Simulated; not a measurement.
# SiC: B on a Si site, part 2 of 4

A defect calculation: B on a Si site in SiC, supercell of 32 sites, in the charges 0, -1.

DFT PBEsol, scalar-relativistic, plane waves, PAW. Earlier steps stand in the parts before.

**4. Variant: ecutwfc 700 eV, occupations.method fermi_dirac, occupations.width 0.1**

input.yaml

```yaml
crystal:
  lattice:
    - [3.0780369129, -2.9e-09, 0.0]
    - [-1.5390184539, 2.6656581618, 0.0]
    - [0.0, 0.0, 10.075697712]
  atoms:
    - { symbol: Si, position: [0.6666666667, 0.3333333333, 0.9378298151] }
    - { symbol: Si, position: [0.3333333333, 0.6666666667, 0.4378298151] }
    - { symbol: Si, position: [0.0, 0.0, 0.6878977743] }
    - { symbol: Si, position: [0.0, 0.0, 0.1878977743] }
    - { symbol: C, position: [0.6666666667, 0.3333333333, 0.7498180129] }
    - { symbol: C, position: [0.3333333333, 0.6666666667, 0.2498180129] }
    - { symbol: C, position: [0.0, 0.0, 0.5004533977] }
    - { symbol: C, position: [0.0, 0.0, 0.0004533977] }
basis:
  ecutwfc: "700 eV"
kpoints:
  mp_grid: { grid: [12, 12, 4] }
hamiltonian:
  xc: pbesol
scf:
  occupations: { method: fermi_dirac, width: 0.1 }
output:
  forces: true
  eigenvalues: true
  stress: true
```

Run with:

```sh
> dft run input.yaml --threads 4 --pin off --max-ram 8192MiB --backend cpu --events-out ev --progress --plain --runs-dir out
```

Standard output (excerpt; [...] marks lines left out):

```text
Warning: RAYON_NUM_THREADS=4 ignored (pool sized by the plan → 4); use --threads N
[...]
Pseudopotentials: kind: paw
Pseudopotential: Si, paw, valence charge 4, recommended cutoff 420 eV (normal), Si.paw
Pseudopotential: C, paw, valence charge 4, recommended cutoff 420 eV (normal), C.paw
Functional definition: PBEsol
[...]
Crystal: 8 atoms, lattice volume = 82.671 Å³
[...]
  atom   5  C      0.00000000    -0.00000000    -0.00464905
  atom   6  C     -0.00000000     0.00000000    -0.00464905
  atom   7  C      0.00000000    -0.00000000    -0.00284145
  atom   8  C     -0.00000000     0.00000000    -0.00284145
[...]
--- Stress (GPa, compression-positive) ---
       -0.014286       0.000000       0.000000
        0.000000      -0.014286      -0.000000
        0.000000       0.000000       0.026203
  P = ⅓ Tr σ = -0.0008 GPa (-0.008 kbar)
--- Band table (eV; the first three rows and the last of 57) ---
[... band rows left out ...]
[...]
```

Run time: 6 s. Hardware: 4 threads of AMD EPYC (Zen 3), shared host; peak memory 0.54 GiB.

| run | ending | energy change | pressure (GPa) | gap (eV) | force (eV/Å) | cycles | time |
| --- | --- | --- | --- | --- | --- | --- | --- |
| step 3 | converged | 0 | 0.0 | 2.12 | 0.00 | - | 19 s |
| variant | converged | -1.9 meV/atom (σ→0) | 0.0 | 2.12 | 0.00 | 6 | 6 s |

Changing the cutoff and smearing moves the energy by -1.9 meV/atom (σ→0 values). 

**5. Seeking the band edges of the host**

input.yaml

```yaml
crystal:
  lattice:
    - [3.0780369129, -2.9e-09, 0.0]
    - [-1.5390184539, 2.6656581618, 0.0]
    - [0.0, 0.0, 10.075697712]
  atoms:
    - { symbol: Si, position: [0.6666666667, 0.3333333333, 0.9378298151] }
    - { symbol: Si, position: [0.3333333333, 0.6666666667, 0.4378298151] }
    - { symbol: Si, position: [0.0, 0.0, 0.6878977743] }
    - { symbol: Si, position: [0.0, 0.0, 0.1878977743] }
    - { symbol: C, position: [0.6666666667, 0.3333333333, 0.7498180129] }
    - { symbol: C, position: [0.3333333333, 0.6666666667, 0.2498180129] }
    - { symbol: C, position: [0.0, 0.0, 0.5004533977] }
    - { symbol: C, position: [0.0, 0.0, 0.0004533977] }
basis:
  ecutwfc: 420
  xc_grid: 2
kpoints:
  mp_grid: { grid: [12, 12, 4] }
  band_path: { path: [VBM, CBM], npoints: 2 }
hamiltonian:
  xc: pbesol
scf:
  occupations: { method: gaussian, width: 0.01 }
output:
  forces: true
  stress: true
  eigenvalues: true
```

Run with:

```sh
> dft run input.yaml --threads 4 --pin off --max-ram 8192MiB --backend cpu --events-out ev --progress --plain --runs-dir out
```

Standard output (excerpt; [...] marks lines left out):

```text
[...]
SCF converged after 6 iterations
Free energy (F): -3474.836072 eV
[...]
E sigma→0 (E₀):  -3474.836072 eV
Fermi energy:    10.558295 eV
[...]
--- Forces (eV/Å), atoms counted from 1 ---
  atom   1  Si     0.00000000    -0.00000000     0.00277240
  atom   2  Si    -0.00000000     0.00000000     0.00277240
  atom   3  Si    -0.00000000     0.00000000     0.00452471
[...]
  atom   6  C     -0.00000000     0.00000000    -0.00472537
  atom   7  C      0.00000000    -0.00000000    -0.00257725
  atom   8  C     -0.00000000     0.00000000    -0.00257725
[...]
--- Stress (GPa, compression-positive) ---
       -0.005977       0.000000       0.000000
        0.000000      -0.005977       0.000000
        0.000000      -0.000000       0.033260
  P = ⅓ Tr σ = 0.0071 GPa (0.071 kbar)
--- Band table (eV; the first three rows and the last of 57) ---
[... band rows left out ...]
[...]
```

Wall time 8.4 s (4 threads of AMD EPYC (Zen 3), shared host); peak memory 0.42 GiB.

bands.tsv puts the valence top at k = (0.000, 0.000, 0.000) and the conduction bottom at (0.000, 0.500, 0.000) (fractions of the reciprocal vectors), 2.117 eV apart.

**6. Screening of the host, by linear response**

input.yaml: that of step 5 with these lines changed.

```diff
@@ -16,6 +16,4 @@
   ecutwfc: 420
-  xc_grid: 2
 kpoints:
   mp_grid: { grid: [12, 12, 4] }
-  band_path: { path: [VBM, CBM], npoints: 2 }
 hamiltonian:
@@ -23,6 +21,7 @@
 scf:
-  occupations: { method: gaussian, width: 0.01 }
-output:
-  forces: true
-  stress: true
-  eigenvalues: true
+  occupations: { method: fixed }
+output: {}
+phonons:
+  method: dfpt
+  dielectric: true
+  rigid_motions: translations
```

Run with:

```sh
> dft run input.yaml --threads 4 --pin off --max-ram 8192MiB --backend cpu --events-out ev --progress --plain --runs-dir out
```

Standard output (excerpt; [...] marks lines left out):

```text
Warning: RAYON_NUM_THREADS=4 ignored (pool sized by the plan → 4); use --threads N
[...]
[... 4 set-up lines as earlier in the session ...]
[...]
Crystal: 8 atoms, lattice volume = 82.671 Å³
[...]
        188.45      2             0.0000
        196.35      2             0.0000
        253.97      2             0.0034
        394.13      1             0.0000
        402.18      1             0.0000
        599.07      1             0.0334
        761.36      2             0.0990
        769.28      2             0.0000
        777.27      2             0.0000
        788.37      2           159.5778
        824.64      1             0.0519
        898.79      1             0.0000
        907.57      1             0.0000
        947.54      1            85.6867
```

Wall time 2.2 min (4 threads of AMD EPYC (Zen 3), shared host); peak memory 1.6 GiB.

The static tensor (mean 10.64) goes into the defect inputs, where it screens the image charges.

**7. The perfect supercell**

input.yaml

```yaml
crystal:
  lattice:
    - [3.0780369079, -5.3313163235, 0.0]
    - [-6.1560738257, 5.8e-09, 0.0]
    - [0.0, 0.0, -10.075697712]
  atoms:
    - { symbol: Si, position: [0.3333333333, 0.1666666667, 0.0621701849] }
    - { symbol: Si, position: [0.8333333333, 0.1666666667, 0.0621701849] }
    - { symbol: Si, position: [0.3333333333, 0.6666666667, 0.0621701849] }
    - { symbol: Si, position: [0.8333333333, 0.6666666667, 0.0621701849] }
    - { symbol: Si, position: [0.1666666667, 0.3333333333, 0.5621701849] }
    - { symbol: Si, position: [0.6666666667, 0.3333333333, 0.5621701849] }
    - { symbol: Si, position: [0.1666666667, 0.8333333333, 0.5621701849] }
    - { symbol: Si, position: [0.6666666667, 0.8333333333, 0.5621701849] }
    - { symbol: Si, position: [0.0, 0.0, 0.3121022257] }
    - { symbol: Si, position: [0.5, 0.0, 0.3121022257] }
    - { symbol: Si, position: [0.0, 0.5, 0.3121022257] }
    - { symbol: Si, position: [0.5, 0.5, 0.3121022257] }
    - { symbol: Si, position: [0.0, 0.5, 0.8121022257] }
    - { symbol: Si, position: [0.5, 0.5, 0.8121022257] }
    - { symbol: Si, position: [0.0, 1.0, 0.8121022257] }
    - { symbol: Si, position: [0.5, 1.0, 0.8121022257] }
    - { symbol: C, position: [0.3333333333, 0.1666666667, 0.2501819871] }
    - { symbol: C, position: [0.8333333333, 0.1666666667, 0.2501819871] }
    - { symbol: C, position: [0.3333333333, 0.6666666667, 0.2501819871] }
    - { symbol: C, position: [0.8333333333, 0.6666666667, 0.2501819871] }
    - { symbol: C, position: [0.1666666667, 0.3333333333, 0.7501819871] }
    - { symbol: C, position: [0.6666666667, 0.3333333333, 0.7501819871] }
    - { symbol: C, position: [0.1666666667, 0.8333333333, 0.7501819871] }
    - { symbol: C, position: [0.6666666667, 0.8333333333, 0.7501819871] }
    - { symbol: C, position: [0.5, 0.0, 0.4995466023] }
    - { symbol: C, position: [1.0, 0.0, 0.4995466023] }
    - { symbol: C, position: [0.5, 0.5, 0.4995466023] }
    - { symbol: C, position: [1.0, 0.5, 0.4995466023] }
    - { symbol: C, position: [0.0, 0.0, 0.9995466023] }
    - { symbol: C, position: [0.5, 0.0, 0.9995466023] }
    - { symbol: C, position: [0.0, 0.5, 0.9995466023] }
    - { symbol: C, position: [0.5, 0.5, 0.9995466023] }
basis:
  ecutwfc: 420
  xc_grid: 2
kpoints:
  mp_grid: { grid: [2, 2, 2], shift: [0.0, 0.0, 0.0] }
hamiltonian:
  xc: pbesol
scf:
  occupations: { method: gaussian, width: 0.01 }
output:
  forces: true
  stress: true
  eigenvalues: true
  write_density: true
  write_potential: true
  elf: true
  volumetric_format: npy
```

Run with:

```sh
> dft run input.yaml --threads 4 --pin off --max-ram 8192MiB --backend cpu --events-out ev --progress --plain --runs-dir out
```

Standard output:

```text
Warning: RAYON_NUM_THREADS=4 ignored (pool sized by the plan → 4); use --threads N
[... 7 set-up lines as earlier in the session ...]
Crystal: 32 atoms, lattice volume = 330.684 Å³
Basis set: ecut = 420 eV, 6483 PW (Γ), exchange–correlation on 90×90×144 points (8 copies of the dense FFT grid, shifted against one another)
Bands: 96, of which v1, the nominal top of the filled ones, is band 64 counted from 1 (63 counted from 0)
Symmetry: 48 space group operations
Space group: P63mc (ITA 186), of the structure as read, at distance tolerance 6.9e-5 Å
k-points: 4 of 8
[... 10 set-up lines as earlier in the session ...]
SCF iter   1: F=—  HF=-13898.315418 eV  |F-HF|=—  |Δ(HF+E_count)|=         —  Δρ=6.69e-3  dr2=1.69e-1  ethr=1.77e-3  ⟨swp⟩=6.0  Hψ=1725  notcnv=0  defer=42
preconditioner: auto → Resta (q_TF=auto, 2.329 Å⁻¹)  ε∞=4.8  [insulator: Δε(μ)=2.014 eV  Ē_g=11.835 eV  σ=0.010 eV  W_gap=1.00  n_scr=66 (ndim 8)  ℏωp=23.1 eV  f_vac=0.000  D(μ)=0.00/eV (n_scr^D=0)  ε∞_Penn≈4.8]
SCF iter   2: F=—  HF=-13898.270008 eV  |F-HF|=—  |Δ(HF+E_count)|=   4.54e-2  Δρ=2.09e-3  dr2=1.46e-2  ethr=1.32e-4  ⟨swp⟩=2.5  Hψ=640  notcnv=0  defer=99
SCF iter   3: F=—  HF=-13898.267251 eV  |F-HF|=—  |Δ(HF+E_count)|=   2.76e-3  Δρ=7.32e-4  dr2=1.51e-3  ethr=1.14e-5  ⟨swp⟩=3.0  Hψ=560  notcnv=0  defer=104
SCF iter   4: F=—  HF=-13898.267213 eV  |F-HF|=—  |Δ(HF+E_count)|=   3.83e-5  Δρ=8.30e-5  dr2=1.39e-5  ethr=1.18e-6  ⟨swp⟩=2.0  Hψ=536  notcnv=0  defer=104
SCF iter   5: F=—  HF=-13898.267089 eV  |F-HF|=—  |Δ(HF+E_count)|=   1.24e-4  Δρ=2.11e-5  dr2=1.71e-6  ethr=1.09e-8  ⟨swp⟩=2.0  Hψ=536  notcnv=0  defer=104
SCF iter   6: F=-13898.267089 eV  HF=-13898.267089 eV  |F-HF|=3.87e-8  |Δ(HF+E_count)|=   5.84e-9  Δρ=5.15e-6  dr2=9.80e-8  ethr=7.81e-11  ⟨swp⟩=15.8  Hψ=3045  notcnv=0
SCF 1 converged in 6 iterations: F = -13898.267089 eV  dr2 = 9.80e-8
SCF converged after 6 iterations
Free energy (F): -13898.267089 eV
Harris-Foulkes:  -13898.267089 eV  (|F-HF|=3.87e-8)
Internal energy: -13898.267089 eV  (E = F + TS)
E sigma→0 (E₀):  -13898.267089 eV
Fermi energy:    10.577995 eV
--- Per-component energies (eV) ---
  E_band       = 454.277525
  E_kinetic    = 2170.153636
  E_local      = -1670.812488  (includes V_loc(G=0)·N_el)
  E_nonlocal   = 830.384464
  E_hartree    = 510.637262
  E_xc         = -1674.336657
  E_vxc        = -1746.999892  (∫ρ·V_xc dr)
  E_paw        = -9510.127376  (= ΣΔE_a)
  E_vpaw       = -149.729590  (= ΣTr[D̂ρ^β])
  E_aug_tail   = 0.000210  (compensation charges beyond the density's cutoff)
  E_ewald      = -4555.008718
  E_core_change = 0.842579  (= ΣΔE_core)
  E_smearing   = -0.000000  (= −TS)
  E_closure    = -0.000000  (closes the sum)
  Σ components = -13898.267089   (vs F -13898.267089, Δ=0.00e0)
--- Forces (eV/Å), atoms counted from 1 ---
  atom   1  Si    -0.00000000     0.00000000     0.04174560
  atom   2  Si    -0.00000000     0.00000000     0.04174560
  atom   3  Si    -0.00000000    -0.00000000     0.04174560
  atom   4  Si    -0.00000000    -0.00000000     0.04174560
  atom   5  Si     0.00000000    -0.00000000     0.04174560
  atom   6  Si     0.00000000    -0.00000000     0.04174560
  atom   7  Si     0.00000000    -0.00000000     0.04174560
  atom   8  Si     0.00000000    -0.00000000     0.04174560
  atom   9  Si     0.00000000    -0.00000000     0.04406933
  atom  10  Si     0.00000000    -0.00000000     0.04406933
  atom  11  Si     0.00000000    -0.00000000     0.04406933
  atom  12  Si     0.00000000    -0.00000000     0.04406933
  atom  13  Si    -0.00000000    -0.00000000     0.04406933
  atom  14  Si    -0.00000000     0.00000000     0.04406933
  atom  15  Si    -0.00000000     0.00000000     0.04406933
  atom  16  Si    -0.00000000    -0.00000000     0.04406933
  atom  17  C     -0.00000000     0.00000000    -0.04918469
  atom  18  C     -0.00000000     0.00000000    -0.04918469
  atom  19  C     -0.00000000     0.00000000    -0.04918469
  atom  20  C     -0.00000000     0.00000000    -0.04918469
  atom  21  C      0.00000000    -0.00000000    -0.04918469
  atom  22  C      0.00000000    -0.00000000    -0.04918469
  atom  23  C      0.00000000    -0.00000000    -0.04918469
  atom  24  C      0.00000000    -0.00000000    -0.04918469
  atom  25  C     -0.00000000     0.00000000    -0.03661371
  atom  26  C     -0.00000000     0.00000000    -0.03661371
  atom  27  C     -0.00000000     0.00000000    -0.03661371
  atom  28  C     -0.00000000     0.00000000    -0.03661371
  atom  29  C      0.00000000    -0.00000000    -0.03661371
  atom  30  C      0.00000000    -0.00000000    -0.03661371
  atom  31  C      0.00000000    -0.00000000    -0.03661371
  atom  32  C      0.00000000    -0.00000000    -0.03661371
  max |Σ_I F_I| component: 1.32e-4 eV/Å
--- Stress (GPa, compression-positive) ---
        0.633174       0.000000       0.000000
        0.000000       0.633174      -0.000000
        0.000000       0.000000      -0.712283
  P = ⅓ Tr σ = 0.1847 GPa (1.847 kbar)
--- Band table (eV) ---
[... 4 lines left out ...]
```

Wall time 3.5 s (4 threads of AMD EPYC (Zen 3), shared host); peak memory 0.95 GiB.

Density in a lattice plane of the grid's cell (edges 6.16 and 10.08 Å, at 0.000 of the third edge), which holds Si and C.

Values in e/Å³, 12 rows by 8 columns:
```
1.01 0.35 0.10 0.35 0.98 0.35 0.10 0.35
0.11 0.36 0.26 0.36 0.12 0.36 0.26 0.36
0.24 0.47 0.50 0.46 0.25 0.46 0.50 0.47
0.10 0.15 0.24 0.15 0.10 0.15 0.24 0.15
0.56 0.39 0.25 0.39 0.55 0.39 0.25 0.39
1.78 0.85 0.27 0.86 1.79 0.86 0.27 0.85
1.01 0.35 0.10 0.35 0.99 0.35 0.10 0.35
0.10 0.36 0.26 0.35 0.10 0.35 0.26 0.36
0.24 0.47 0.50 0.47 0.25 0.47 0.50 0.47
0.11 0.16 0.24 0.16 0.11 0.16 0.24 0.16
0.56 0.39 0.25 0.39 0.55 0.39 0.25 0.39
1.76 0.86 0.27 0.87 1.78 0.87 0.27 0.86
```
Columns run along the first of these edges and rows up along the second, over one cell in 8 and 12 even steps from the bottom left corner. Atoms in the plane (fractional): Si at (0.00, 0.31), Si at (0.50, 0.31), Si at (0.00, 0.81), Si at (0.50, 0.81), C at (0.50, 0.50), C at (0.00, 0.50), C at (0.00, 1.00), C at (0.50, 1.00).

ELF in the same plane.

Ten even steps from '0' (0.00) to '9' (0.92):
```
78622687862268
98410489840148
32433423243342
43877833387783
15877851587785
12455421245542
00244200024420
55433455543345
68855986895588
06855860685586
88622688862268
98411489841148
32433423243342
33877833387783
15877851587785
12455421245542
00244200024420
55433455543345
58855886885588
05855860685585
```
Columns run along the first of these edges and rows up along the second, over one cell in 14 and 20 even steps from the bottom left corner. Atoms in the plane (fractional): Si at (0.00, 0.31), Si at (0.50, 0.31), Si at (0.00, 0.81), Si at (0.50, 0.81), C at (0.50, 0.50), C at (0.00, 0.50), C at (0.00, 1.00), C at (0.50, 1.00).

Both are smooth fields of the valence electrons: close to the nuclei they are not physical.

Outside the cores ELF peaks at 0.93 on the C–Si line, 0.9 Å from C.

The supercell's rows, in vectors of the relaxed cell: 0 -2 0; -2 0 0; 0 0 -1.

**8. Setting up the defect**

The atom at (0.333, 0.167, 0.062) of the supercell is replaced. A small random displacement (spread 0.06 Å) lets the symmetry of the site break. Its neighbours are 4 C at 1.89 Å.

**9. Relaxing the defect, charge 0**

input.yaml: that of step 7 with these lines changed.

```diff
@@ -6,3 +6,3 @@
   atoms:
-    - { symbol: Si, position: [0.3333333333, 0.1666666667, 0.0621701849] }
+    - { symbol: B, position: [0.3470091544, 0.1628228718, 0.0541765566], spin: 0.2 }
     - { symbol: Si, position: [0.8333333333, 0.1666666667, 0.0621701849] }
@@ -22,3 +22,3 @@
     - { symbol: Si, position: [0.5, 1.0, 0.8121022257] }
-    - { symbol: C, position: [0.3333333333, 0.1666666667, 0.2501819871] }
+    - { symbol: C, position: [0.3400613856, 0.142040586, 0.2473685423], spin: 0.2 }
     - { symbol: C, position: [0.8333333333, 0.1666666667, 0.2501819871] }
@@ -34,6 +34,20 @@
     - { symbol: C, position: [1.0, 0.5, 0.4995466023] }
-    - { symbol: C, position: [0.0, 0.0, 0.9995466023] }
-    - { symbol: C, position: [0.5, 0.0, 0.9995466023] }
+    - { symbol: C, position: [0.001353073, 0.0006265656, 1.0043521169], spin: 0.2 }
+    - { symbol: C, position: [0.4915239376, 0.0123381407, 1.0086857491], spin: 0.2 }
     - { symbol: C, position: [0.0, 0.5, 0.9995466023] }
-    - { symbol: C, position: [0.5, 0.5, 0.9995466023] }
+    - { symbol: C, position: [0.5076689415, 0.4992245276, 0.9981028938], spin: 0.2 }
+  host:
+    lattice:
+      - [3.0780369129, -2.9e-09, 0.0]
+      - [-1.5390184539, 2.6656581618, 0.0]
+      - [0.0, 0.0, 10.075697712]
+    atoms:
+      - { symbol: Si, position: [0.6666666667, 0.3333333333, 0.9378298151] }
+      - { symbol: Si, position: [0.3333333333, 0.6666666667, 0.4378298151] }
+      - { symbol: Si, position: [0.0, 0.0, 0.6878977743] }
+      - { symbol: Si, position: [0.0, 0.0, 0.1878977743] }
+      - { symbol: C, position: [0.6666666667, 0.3333333333, 0.7498180129] }
+      - { symbol: C, position: [0.3333333333, 0.6666666667, 0.2498180129] }
+      - { symbol: C, position: [0.0, 0.0, 0.5004533977] }
+      - { symbol: C, position: [0.0, 0.0, 0.0004533977] }
 basis:
@@ -49,4 +63,8 @@
   forces: true
-  stress: true
+  stress: false
   eigenvalues: true
+  populations: true
+  charged_corrections:
+    defect_position: [0.33333333, 0.16666667, 0.06217018]
+    epsilon: [[10.405, 0.0, 0.0], [0.0, 10.405, 0.0], [0.0, 0.0, 11.1027]]
   write_density: true
@@ -55 +73,7 @@
   volumetric_format: npy
+magnetization:
+  spin_polarized: true
+relax:
+  adjacent_minimum: "off"
+  f_tol: 0.025
+  max_steps: 45
```

Run with:

```sh
> dft run input.yaml --threads 4 --pin off --max-ram 8192MiB --backend cpu --events-out ev --progress --plain --runs-dir out
```

Standard output (excerpt; [...] marks lines left out):

```text
Warning: RAYON_NUM_THREADS=4 ignored (pool sized by the plan → 4); use --threads N
[...]
[... 1 set-up line as earlier in the session ...]
Pseudopotential: B, paw, valence charge 3, recommended cutoff 420 eV (normal), B.paw
[... 3 set-up lines as earlier in the session ...]
[...]
Crystal: 32 atoms, lattice volume = 330.684 Å³
Basis set: ecut = 420 eV, 6483 PW (Γ), exchange–correlation on 90×90×144 points (8 copies of the dense FFT grid, shifted against one another)
[...]
WARN: the starting moments were not kept: the SCF closed with an absolute magnetisation of 2.9e-4 μB, where they sum to 1 μB in size (5 sites). That is at most 0.1 of that sum. Measured as dr2_m measures the in/out step, that magnetisation stands 4.8e-9 eV from none, at or under the [...]
relax step   1: F+E_penalty+E_count = -13426.21930363 eV  Δ(F+E_penalty+E_count) = +0.000e0 eV  max|allowed force component| = 4.343e0 eV/Å  Δτ_max = 0.0000 Å  (12 SCF iters, dr2 threshold 1.56e-5 eV, accepted)
[...]
relax step   3: F+E_penalty+E_count = -13427.07393972 eV  Δ(F+E_penalty+E_count) = -2.319e-1 eV  max|allowed force component| = 1.666e-1 eV/Å  Δτ_max = 0.1125 Å  (7 SCF iters, dr2 threshold 1.00e-4 eV, accepted)
[...]
relax step   4: F+E_penalty+E_count = -13427.08093957 eV  Δ(F+E_penalty+E_count) = -7.000e-3 eV  max|allowed force component| = 5.565e-2 eV/Å  Δτ_max = 0.0082 Å  (6 SCF iters, dr2 threshold 1.73e-6 eV, accepted)
```

[end of part 2 of 4]
